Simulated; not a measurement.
# SrO: response properties, part 2 of 2

The task, for SrO: find the equilibrium cell, tighten the relaxation for response calculations, compute the phonons at Γ and, if it has a gap, its response to an electric field and get the elastic tensor.

DFT LDA, scalar-relativistic, plane waves, PAW.

### Step 4. Relaxing to 0.001 eV/Å

The COD entry's cell or inner coordinates are ideal or old and differ from later refinements, so a difference from it is no clean test against experiment.

Response functions are second derivatives at a minimum, so forces and stress are first brought close to zero on the mesh and occupations that the response runs use.

The input, input.yaml:

```yaml
crystal:
  lattice:
    - [0.0, 2.5321974962, 2.5321974962]
    - [2.5321974962, 0.0, 2.5321974962]
    - [2.5321974962, 2.5321974962, 0.0]
  atoms:
    - { symbol: Sr, position: [0.5, 0.5, 0.5] }
    - { symbol: O, position: [0.0, 0.0, 0.0] }
basis:
  ecutwfc: 420
kpoints:
  mp_grid: { grid: [8, 8, 8] }
hamiltonian:
  xc: lda
scf:
  occupations: { method: fixed }
output:
  forces: true
  stress: true
  eigenvalues: true
  write_density: true
  write_potential: true
  elf: true
  volumetric_format: npy
relax:
  adjacent_minimum: "off"
  f_tol: 0.001
  max_steps: 60
  cell: { stress_tol: 0.01 }
```

Started as:

```sh
> dft run input.yaml --threads 1 --pin off --max-ram 2560MiB --backend cpu --events-out ev --progress --plain --runs-dir out
```

The program printed, shortened:

```text
Warning: RAYON_NUM_THREADS=1 ignored (pool sized by the plan → 1); use --threads N
[...]
Pseudopotentials: kind: paw
Pseudopotential: Sr, paw, valence charge 10, recommended cutoff 420 eV (normal), Sr.paw
Pseudopotential: O, paw, valence charge 6, recommended cutoff 420 eV (normal), O.paw
Functional definition: SPW92
[...]
Crystal: 2 atoms, lattice volume = 32.473 Å³
Basis set: ecut = 420 eV, 609 PW (Γ)
Bands: 12, of which v1, the nominal top of the filled ones, is band 8 counted from 1 (7 counted from 0)
Symmetry: 48 space group operations
Space group: Fm-3m (ITA 225), of the structure as read, at distance tolerance 3.2e-5 Å
k-points: 29 of 512
[...]
SCF iter   1: F=—  HF=-4002.848980 eV  |F-HF|=—  |Δ(HF+E_count)|=         —  Δρ=1.65e-2  dr2=8.94e-2  ethr=1.77e-3  ⟨swp⟩=5.9  Hψ=2274  notcnv=0  defer=51
[...]
--- Stress (GPa, compression-positive) ---
       -0.000068      -0.000000      -0.000000
       -0.000000      -0.000068      -0.000000
       -0.000000      -0.000000      -0.000068
  P = ⅓ Tr σ = -0.0001 GPa (-0.001 kbar)
--- Band table (eV; the first three rows and the last of 29) ---
  k-point 0: bands = ["-23.9109", "-6.7715", "-5.5111", "-5.5111", "-5.5111", "8.0341", "8.0341", "8.0341", "12.1774", "14.2989", "14.2989", "14.2989"]
[...]
--- Relaxed structure (3 steps of the walk, 3 accepted, 1 SCFs on fresh bases) ---
  F+E_penalty+E_count = -4002.82893349 eV   max|allowed force component| = 5.062e-30 eV/Å   (the final SCF, on the basis selected at the relaxed cell)
  cell:  # Å, volume = 32.4699 Å³
    - [1.006335976496879e-33, 2.532115200716689, 2.532115200716689]
    - [2.532115200716689, 3.5667604230269136e-34, 2.532115200716689]
    - [2.532115200716689, 2.532115200716689, 8.534748155100113e-34]
  atoms:
    - { symbol: Sr, position: [0.5, 0.5, 0.5] }
    - { symbol: O, position: [-4.357469611445764e-36, 4.2584362111822235e-36, 2.0797014054941318e-36] }
```

It took 5.2 s on 1 thread of Intel Xeon Platinum 8175M at 2.50GHz (Skylake/Cascade Lake), shared host; peak memory 0.36 GiB.

The steps of the relaxation:

```
step  E - E(step 1) (eV/cell)  largest force component (eV/Å)  pressure (GPa)  volume (Å³)
   1                   0.0000                          0.0000           -0.01        32.47
   2                   0.0000                          0.0000            0.01        32.47
   3                   0.0000                          0.0000            0.00        32.47
   4                   0.0000                          0.0000            0.00        32.47
```

Step 1 is the start. Step 4 repeats the geometry before it on a plane-wave basis chosen anew for that cell, so its energy need not be comparable with the rows above.

Lengths and angles in the start's conventional setting:

|  | before | after | change |
| --- | --- | --- | --- |
| a (Å) | 5.064 | 5.064 | 0.0 % |
| b (Å) | 5.064 | 5.064 | 0.0 % |
| c (Å) | 5.064 | 5.064 | 0.0 % |
| volume (Å³/atom) | 16.24 | 16.23 | 0.0 % |
| shortest distance (Å) | 2.532 | 2.532 | 0.0 % |
| space group (0.01 Å) | Fm-3m | Fm-3m | same |

The run keeps the 48 symmetry operations of the start, so it could not have lowered the symmetry.

The maps below are laid out on this run's own conventional cell (a, b, c = 5.064, 5.064, 5.064 Å).

Density in a lattice plane of the grid's cell (edges 5.06 and 5.06 Å, at 0.000 of the third edge), which holds Sr and O.

Ten even steps from ' ' (0.06 e/Å³) to '@' (7.59 e/Å³):
```
%%**==..        ..::----::----::..        ..==**
----..            ..::------::..            ..--
....                ..........                ..
                                                
                                                
                                                
......                ......                ....
----::..            ..------..            ..::--
::----::..        ..==**%%**==..        ..::----
..::--::..        ::++%%@@%%++::        ..::--::
::----::..        ..==**%%**==..        ..::----
----::..            ..------..            ..::--
......                ......                ....
                                                
                                                
                                                
....                ..........                ..
----..            ..::------::..            ..--
%%**==..        ..::----::----::..        ..==**
@@%%++::        ..::--::..::--::..        ::++%%
```
Columns run along the first of these edges and rows up along the second, over one cell in 24 and 20 even steps from the bottom left corner. Atoms in the plane (fractional): Sr at (0.00, 0.50), Sr at (0.50, 1.00), O at (0.00, 0.00), O at (0.50, 0.50).

ELF in the same plane.

Ten even steps from '0' (0.00) to '9' (0.85):
```
679973148984248984137997
999963137999899973136899
988752014799999741025788
444321001345654310012344
111100000111111100000111
654310012344444321001345
999741025788988752014799
899973136999999863137999
248984137997679973148984
017995137985258973159971
248984137997679973148984
899973136899999963137999
999741025788988752014799
654310012344444321001345
111100000111111100000111
444321001345654310012344
988752014799999741025788
999863137999899973136999
679973148984248984137997
258973159971017995137985
```
Columns run along the first of these edges and rows up along the second, over one cell in 24 and 20 even steps from the bottom left corner. Atoms in the plane (fractional): Sr at (0.00, 0.50), Sr at (0.50, 1.00), O at (0.00, 0.00), O at (0.50, 0.50).

Both are smooth fields of the valence electrons: close to the nuclei they are not physical.

Outside the cores ELF peaks at 0.83 in the shell around O, 0.7 Å from O.

### Step 5. Zone-centre modes

The input, input.yaml:

```yaml
crystal:
  lattice:
    - [0.0, 2.5321152007, 2.5321152007]
    - [2.5321152007, 0.0, 2.5321152007]
    - [2.5321152007, 2.5321152007, 0.0]
  atoms:
    - { symbol: Sr, position: [0.5, 0.5, 0.5] }
    - { symbol: O, position: [0.0, 0.0, 0.0] }
basis:
  ecutwfc: 420
kpoints:
  mp_grid: { grid: [8, 8, 8] }
hamiltonian:
  xc: lda
scf:
  occupations: { method: fixed }
output:
  eigenvalues: true
phonons:
  method: dfpt
  dielectric: true
  rigid_motions: translations
  eigenvectors: true
```

Started as:

```sh
> dft run input.yaml --threads 1 --pin off --max-ram 2560MiB --backend cpu --events-out ev --progress --plain --runs-dir out
```

The program printed:

```text
Warning: RAYON_NUM_THREADS=1 ignored (pool sized by the plan → 1); use --threads N
[... 7 set-up lines as earlier in the session ...]
Crystal: 2 atoms, lattice volume = 32.470 Å³
Basis set: ecut = 420 eV, 609 PW (Γ), exchange–correlation on 48×48×48 points (8 copies of the dense FFT grid, shifted against one another)
Bands: 12, of which v1, the nominal top of the filled ones, is band 8 counted from 1 (7 counted from 0)
[... 1 set-up line as earlier in the session ...]
k-points: 59 of 512 (irreducible under 8 space group operations, time reversal used)
[... 10 set-up lines as earlier in the session ...]
SCF iter   1: F=—  HF=-4002.848995 eV  |F-HF|=—  |Δ(HF+E_count)|=         —  Δρ=1.64e-2  dr2=8.87e-2  ethr=1.77e-3  ⟨swp⟩=6.0  Hψ=4658  notcnv=0  defer=109
preconditioner: auto → none  [insulator: Δε(μ)=2.842 eV  Ē_g=16.090 eV  n_scr=8 (ndim 8)  ℏωp=24.4 eV  f_vac=0.000  ε∞_Penn≈3.3]
SCF iter   2: F=—  HF=-4002.847744 eV  |F-HF|=—  |Δ(HF+E_count)|=   1.25e-3  Δρ=1.72e-2  dr2=7.96e-2  ethr=5.55e-4  ⟨swp⟩=2.1  Hψ=1563  notcnv=0  defer=114
SCF iter   3: F=—  HF=-4002.829140 eV  |F-HF|=—  |Δ(HF+E_count)|=   1.86e-2  Δρ=2.16e-3  dr2=6.49e-4  ethr=4.97e-4  ⟨swp⟩=2.0  Hψ=995  notcnv=0  defer=103
SCF iter   4: F=—  HF=-4002.828938 eV  |F-HF|=—  |Δ(HF+E_count)|=   2.02e-4  Δρ=3.10e-4  dr2=1.19e-5  ethr=4.06e-6  ⟨swp⟩=2.2  Hψ=1106  notcnv=0  defer=116
SCF iter   5: F=—  HF=-4002.828938 eV  |F-HF|=—  |Δ(HF+E_count)|=   6.87e-7  Δρ=8.91e-5  dr2=1.20e-6  ethr=7.41e-8  ⟨swp⟩=2.3  Hψ=1158  notcnv=0  defer=45
SCF iter   6: F=—  HF=-4002.828935 eV  |F-HF|=—  |Δ(HF+E_count)|=   2.99e-6  Δρ=2.15e-5  dr2=7.33e-8  ethr=7.53e-9  ⟨swp⟩=2.4  Hψ=1198  notcnv=0  defer=4
SCF iter   7: F=—  HF=-4002.828935 eV  |F-HF|=—  |Δ(HF+E_count)|=   1.57e-8  Δρ=9.18e-7  dr2=2.17e-10  ethr=4.58e-10  ⟨swp⟩=2.8  Hψ=1081  notcnv=0  defer=4
SCF iter   8: F=-4002.828935 eV  HF=-4002.828935 eV  |F-HF|=3.18e-12  |Δ(HF+E_count)|=  8.05e-11  Δρ=9.68e-8  dr2=3.06e-12  ethr=1.00e-12  ⟨swp⟩=9.3  Hψ=4874  notcnv=0
SCF 1 converged in 8 iterations: F = -4002.828935 eV  dr2 = 3.06e-12
DFPT response loops at Γ: preconditioner auto → none (the input reference at scf.mixing.eps_inf says where Resta's filter doesn't serve); β = 0.50; Broyden in place of MSR1
── the response to a field inside a basis, on 8×8×8 k-points: an SCF that follows is theirs, and a resumed run solves both again ──
Bands: 9, of which v1, the nominal top of the filled ones, is band 8 counted from 1 (7 counted from 0)
k-points: 60 of 512 (irreducible under 12 space group operations)
[... 1 set-up line as earlier in the session ...]
Initial wavefunctions: pseudopotential atomic-orbital guess (no wavefunctions were taken with the density)
Eigensolver: Dense (60 Hₖ)
SCF iter   1: F=—  HF=-4002.833384 eV  |F-HF|=—  |Δ(HF+E_count)|=         —  Δρ=7.66e-4  dr2=2.84e-5  ethr=1.00e-1
preconditioner: auto → none  [insulator: Δε(μ)=3.320 eV  Ē_g=13.802 eV  n_scr=8 (ndim 8)  ℏωp=24.4 eV  f_vac=0.000  ε∞_Penn≈4.1]
SCF iter   2: F=—  HF=-4002.833380 eV  |F-HF|=—  |Δ(HF+E_count)|=   3.85e-6  Δρ=3.72e-4  dr2=1.79e-5  ethr=1.78e-7
SCF iter   3: F=—  HF=-4002.833380 eV  |F-HF|=—  |Δ(HF+E_count)|=   3.69e-7  Δρ=2.66e-4  dr2=1.26e-5  ethr=1.12e-7
SCF iter   4: F=-4002.833378 eV  HF=-4002.833378 eV  |F-HF|=4.71e-9  |Δ(HF+E_count)|=   2.86e-6  Δρ=2.03e-5  dr2=4.18e-8  ethr=7.88e-8
SCF 1 converged in 4 iterations: F = -4002.833378 eV  dr2 = 4.18e-8
DFPT response loops at Γ: mixed as the last ones told, above
SCF converged after 8 iterations
Free energy (F): -4002.828935 eV
Harris-Foulkes:  -4002.828935 eV  (|F-HF|=3.18e-12)
Internal energy: -4002.828935 eV  (E = F + TS)
E sigma→0 (E₀):  -4002.828935 eV
Fermi energy:    8.034097 eV
--- Per-component energies (eV) ---
  E_band       = -53.248295
  E_kinetic    = 423.143997
  E_local      = -845.067875  (includes V_loc(G=0)·N_el)
  E_nonlocal   = 256.347746
  E_hartree    = 225.140495
  E_xc         = -246.438663
  E_vxc        = -258.107324  (∫ρ·V_xc dr)
  E_paw        = -2743.945861  (= ΣΔE_a)
  E_vpaw       = -79.848347  (= ΣTr[D̂ρ^β])
  E_aug_tail   = 0.002493  (compensation charges beyond the density's cutoff)
  E_ewald      = -1072.402323
  E_core_change = 0.391057  (= ΣΔE_core)
  E_smearing   = -0.000000  (= −TS)
  E_closure    = 0.000000  (closes the sum)
  Σ components = -4002.828935   (vs F -4002.828935, Δ=0.00e0)
--- Band table (eV; the first three rows and the last of 59) ---
  k-point 0: bands = ["-23.9109", "-6.7715", "-5.5111", "-5.5111", "-5.5111", "8.0341", "8.0341", "8.0341", "12.1774", "14.2989", "14.2989", "14.2989"]
  k-point 1: bands = ["-23.8858", "-7.1720", "-5.5252", "-5.5252", "-5.1700", "7.5539", "7.8205", "7.8205", "12.9027", "14.1211", "14.6221", "14.6221"]
  k-point 2: bands = ["-23.8242", "-7.8102", "-5.5586", "-5.5586", "-4.6758", "6.6783", "7.3631", "7.3631", "14.0672", "14.4653", "15.5064", "15.5064"]
  k-point 58: bands = ["-23.6823", "-7.5253", "-6.3284", "-6.3284", "-4.8859", "6.8329", "7.6677", "7.6677", "14.0805", "14.0805", "17.0523", "19.6526"]
--- Phonons (Γ-DFPT): 2 representative perturbations + reference, on 59 of 512 k-points (Σ response iterations 6) ---
  k mesh reduced under 8 symmetry operations, with k and −k counted as one. Each operation leaves every solved perturbation unchanged. A smaller set is not considered because the run solves the response to a homogeneous field
  ASR residual: 7.650e-5 → 0.000e0 eV/Å²; symmetrization residual: 2.222e-6 eV/Å²
  ASR residual per site (eV/Å²): 6.30e-5 7.65e-5
  Γ frequencies (cm⁻¹): 0.00 0.00 0.00 215.58 215.58 215.58
  ε∞ (high-frequency dielectric tensor):
        3.875451     0.000000     0.000000
        0.000000     3.875451    -0.000000
        0.000000    -0.000000     3.875451
  ε⁰ (static dielectric tensor: ions relaxed, cell fixed):
       18.613319     0.000000     0.000000
        0.000000    18.613319     0.000000
        0.000000     0.000000    18.613319
  ε⁰ − ε∞ (ionic part):
       14.737868     0.000000     0.000000
        0.000000    14.737868     0.000000
        0.000000     0.000000    14.737868
  softest optical mode at Γ: 215.58 cm⁻¹; the repairs (sum rule, projections) moved no ω² at Γ by more than (1.24 cm⁻¹)²
  Born effective charges Z* (e; rows j = field, columns β = displacement):
    site 0:
         2.47281   -0.00000    0.00000
         0.00000    2.47281   -0.00000
         0.00000   -0.00000    2.47281
    site 1:
        -2.47281    0.00000   -0.00000
        -0.00000   -2.47281    0.00000
        -0.00000    0.00000   -2.47281
  Z* charge neutrality: 1.860e-3 e pre-enforcement
  solved inside a basis spanned on kpoints, on 8×8×8 k-points, its susceptibility summed on 12×12×12: ε∞ is read to err by 9.8e-3, Z* by 1.2e-2 e (field_mesh: kpoints solves on kpoints); Z* is corrected for what the basis lacks
  optical modes at Γ without the LO–TO term, one row a degenerate level:
      ω (cm⁻¹)  modes    IR ((D/Å)²/amu)
        215.58      3            31.2831
  optical modes at Γ + LO–TO along q̂ = [1.0000, 0.0000, 0.0000]:
      ω (cm⁻¹)  modes    IR ((D/Å)²/amu)
        215.58      2            20.8554
        472.46      1            10.4277
  optical modes at Γ + LO–TO along q̂ = [0.0000, 1.0000, 0.0000]:
      ω (cm⁻¹)  modes    IR ((D/Å)²/amu)
        215.58      2            20.8554
        472.46      1            10.4277
  optical modes at Γ + LO–TO along q̂ = [0.0000, 0.0000, 1.0000]:
      ω (cm⁻¹)  modes    IR ((D/Å)²/amu)
        215.58      2            20.8554
        472.46      1            10.4277
```

Run time: 27 s. Hardware: 1 thread of Intel Xeon Platinum 8175M at 2.50GHz (Skylake/Cascade Lake), shared host; peak memory 0.49 GiB.

Optical levels at the zone centre, without the three acoustic modes and without the macroscopic field of LO modes (i: imaginary):

```tsv
cm⁻¹	meV	modes	IR intensity ((D/Å)²/amu)
216	26.7	3	31.28
```

Displacements in the lowest optical mode (216 cm⁻¹), eigenvector over the root of the mass, scaled so that the longest move is 1. It is one member of a degenerate level, so its direction within the level is arbitrary.

```tsv
atom	x	y	z
Sr1	0.00	0.00	0.18
O2	0.00	0.00	-1.00
```

Diagonal Born charges in e, distinct sites:

```tsv
atom	Z*xx	Z*yy	Z*zz	mean
Sr1	2.47	2.47	2.47	2.47
O2	-2.47	-2.47	-2.47	-2.47
```

Each polar mode adds Δε = (4.92064×10⁷/V)·S/ν² along x (S its oscillator strength in e²/amu, ν in cm⁻¹, V = 32.47 Å³):

```tsv
ν (cm⁻¹)	S_xx	Δε
215.6	0.4520	14.74
```

The sum is 14.74; with ε∞,xx = 3.88 that makes 18.61, and the run's static tensor has 18.61.

For a wave vector along x the longitudinal modes lie at 472 cm⁻¹. The Lyddane–Sachs–Teller product Π(ν_LO/ν_TO)² = 4.80 matches ε0/ε∞ = 4.80.

### Step 6. Elastic constants, atoms relaxed

input.yaml, as its differences from that of step 5:

```diff
@@ -17,7 +17,7 @@
 output:
+  forces: true
+  stress: true
   eigenvalues: true
-phonons:
-  method: dfpt
-  dielectric: true
-  rigid_motions: translations
-  eigenvectors: true
+elastic:
+  mode: relaxed_ion
+  stencil: two_point
```

Started as:

```sh
> dft run input.yaml --threads 1 --pin off --max-ram 2560MiB --backend cpu --events-out ev --progress --plain --runs-dir out
```

The program printed, shortened:

```text
Warning: RAYON_NUM_THREADS=1 ignored (pool sized by the plan → 1); use --threads N
[...]
[... 4 set-up lines as earlier in the session ...]
[...]
Crystal: 2 atoms, lattice volume = 32.470 Å³
Basis set: ecut = 420 eV, 609 PW (Γ)
Bands: 12, of which v1, the nominal top of the filled ones, is band 8 counted from 1 (7 counted from 0)
[... 2 set-up lines as earlier in the session ...]
k-points: 29 of 512
[...]
SCF iter   1: F=—  HF=-4002.848999 eV  |F-HF|=—  |Δ(HF+E_count)|=         —  Δρ=1.65e-2  dr2=8.94e-2  ethr=1.77e-3  ⟨swp⟩=5.9  Hψ=2274  notcnv=0  defer=51
[...]
  moduli (Voigt/Reuss/Hill, GPa): K = 104.27/104.27/104.27   G = 64.82/63.08/63.95   E = 159.28   ν = 0.245
  mechanically stable: yes (min eigenvalue of sym C = 55.86 GPa)
  strain η (Voigt 11):  stress-route row diagonal C_11 = 208.60 GPa, energy-path curvature d²(F+E_count+ΔE)/dδ²/Ω₀ = 208.16 GPa
         δ    σ_11 (GPa)             F (eV)   n_scf  n_hpsi   n_pw
    -2.000e-3      -0.4231       -4002.8289014       8   14413    648   relax 0 steps, max|allowed force component| 4.93e-31 eV/Å
     2.000e-3       0.4113       -4002.8288876       6   11946    650   relax 0 steps, max|allowed force component| 9.86e-31 eV/Å
  strain η (Voigt 23):  stress-route row diagonal C_44 = 55.86 GPa, energy-path curvature d²(F+E_count+ΔE)/dδ²/Ω₀ = 55.48 GPa
         δ    σ_23 (GPa)             F (eV)   n_scf  n_hpsi   n_pw
    -2.000e-3      -0.1117       -4002.8289528       7   21387    648   relax 0 steps, max|allowed force component| 3.94e-30 eV/Å
     2.000e-3       0.1117       -4002.8289528       5   18356    648   relax 0 steps, max|allowed force component| 2.76e-30 eV/Å
```

Wall time 9.3 s (1 thread of Intel Xeon Platinum 8175M at 2.50GHz (Skylake/Cascade Lake), shared host); peak memory 0.4 GiB.

Derived from the tensor and the density, 5.299 g/cm³, with v_l = √((B+4G/3)/ρ), v_t = √(G/ρ), v_m = [(2/v_t³+1/v_l³)/3]^(−1/3) and Θ = (ħ/k_B)·v_m·(6π²n/V)^(1/3):

| quantity | value |
| --- | --- |
| bulk modulus B | 104.3 GPa |
| shear modulus G | 63.9 GPa |
| B/G | 1.63 |
| universal anisotropy index | 0.14 |
| sound speeds v_l, v_t | 5981, 3474 m/s |
| Debye temperature Θ | 453 K |

Young's modulus by Cartesian direction:

```tsv
direction	E (GPa)
(1, 0, 0)	188
(0, 1, 0)	188
(0, 0, 1)	188
(1, 1, 0)	151
(1, 0, 1)	151
(0, 1, 1)	151
(1, 1, 1)	142
```

### Step 7. Results

What follows sums up all 2 parts. Changes of volume or cell count from the first structure of part 1.

```
                                                               quantity                                                                      value
                                            relaxed cell (conventional)  a = 5.064 Å, b = 5.064 Å, c = 5.064 Å, α = 90.00°, β = 90.00°, γ = 90.00°
                                                   space group (0.01 Å)                                                            Fm-3m (No. 225)
                                                                 volume                                                              16.23 Å³/atom
formation energy (elements from runs with the same settings, not shown)                                                              -3.08 eV/atom
                              optical modes at Γ (without the LO field)                                                                   216 cm⁻¹
                                                   ε∞, principal values                                                                       3.88
                                                  ε0 with the ions free                                                                       18.6
                                                      mean Born charges                                                        Sr +2.47, O -2.47 e
                                                 LO modes for q along x                                                                   472 cm⁻¹
                                            C11, C12, C44 (relaxed-ion)                                                            209, 52, 56 GPa
                                           B, G, E (Hill) (relaxed-ion)                                                           104, 64, 159 GPa
                                            Poisson ratio (relaxed-ion)                                                                       0.25
                                                      Debye temperature                                                                      453 K
```

In words: The relaxed volume is 3.9 % smaller than at the start. LDA usually gives cells that are too small. Measured lattice constant a of SrO: 5.1602 Å (298.15 K; a printed reference work, data compilation). This calculation gives 5.064 Å (-1.9 %). That is the cell relaxed with LDA, without thermal expansion or zero-point motion. All optical modes at Γ are real, so no distortion that keeps the cell lowers the energy to second order; that says nothing of other wave vectors. Of the static screening, 79 % comes from the ions' motion. Measured lines, each beside the nearest calculated frequency (matched by position alone): 227 measured, 216 calculated; 487 measured, 472 calculated cm⁻¹; the first is 227 cm⁻¹ (a printed reference work, data compilation). The tensor is positive definite (least eigenvalue 56 GPa), so the crystal resists every homogeneous strain. B/G = 1.63 lies under 1.75, which by Pugh's rule of thumb suggests brittle behaviour; Young's modulus ranges from about 142 to 188 GPa with direction.
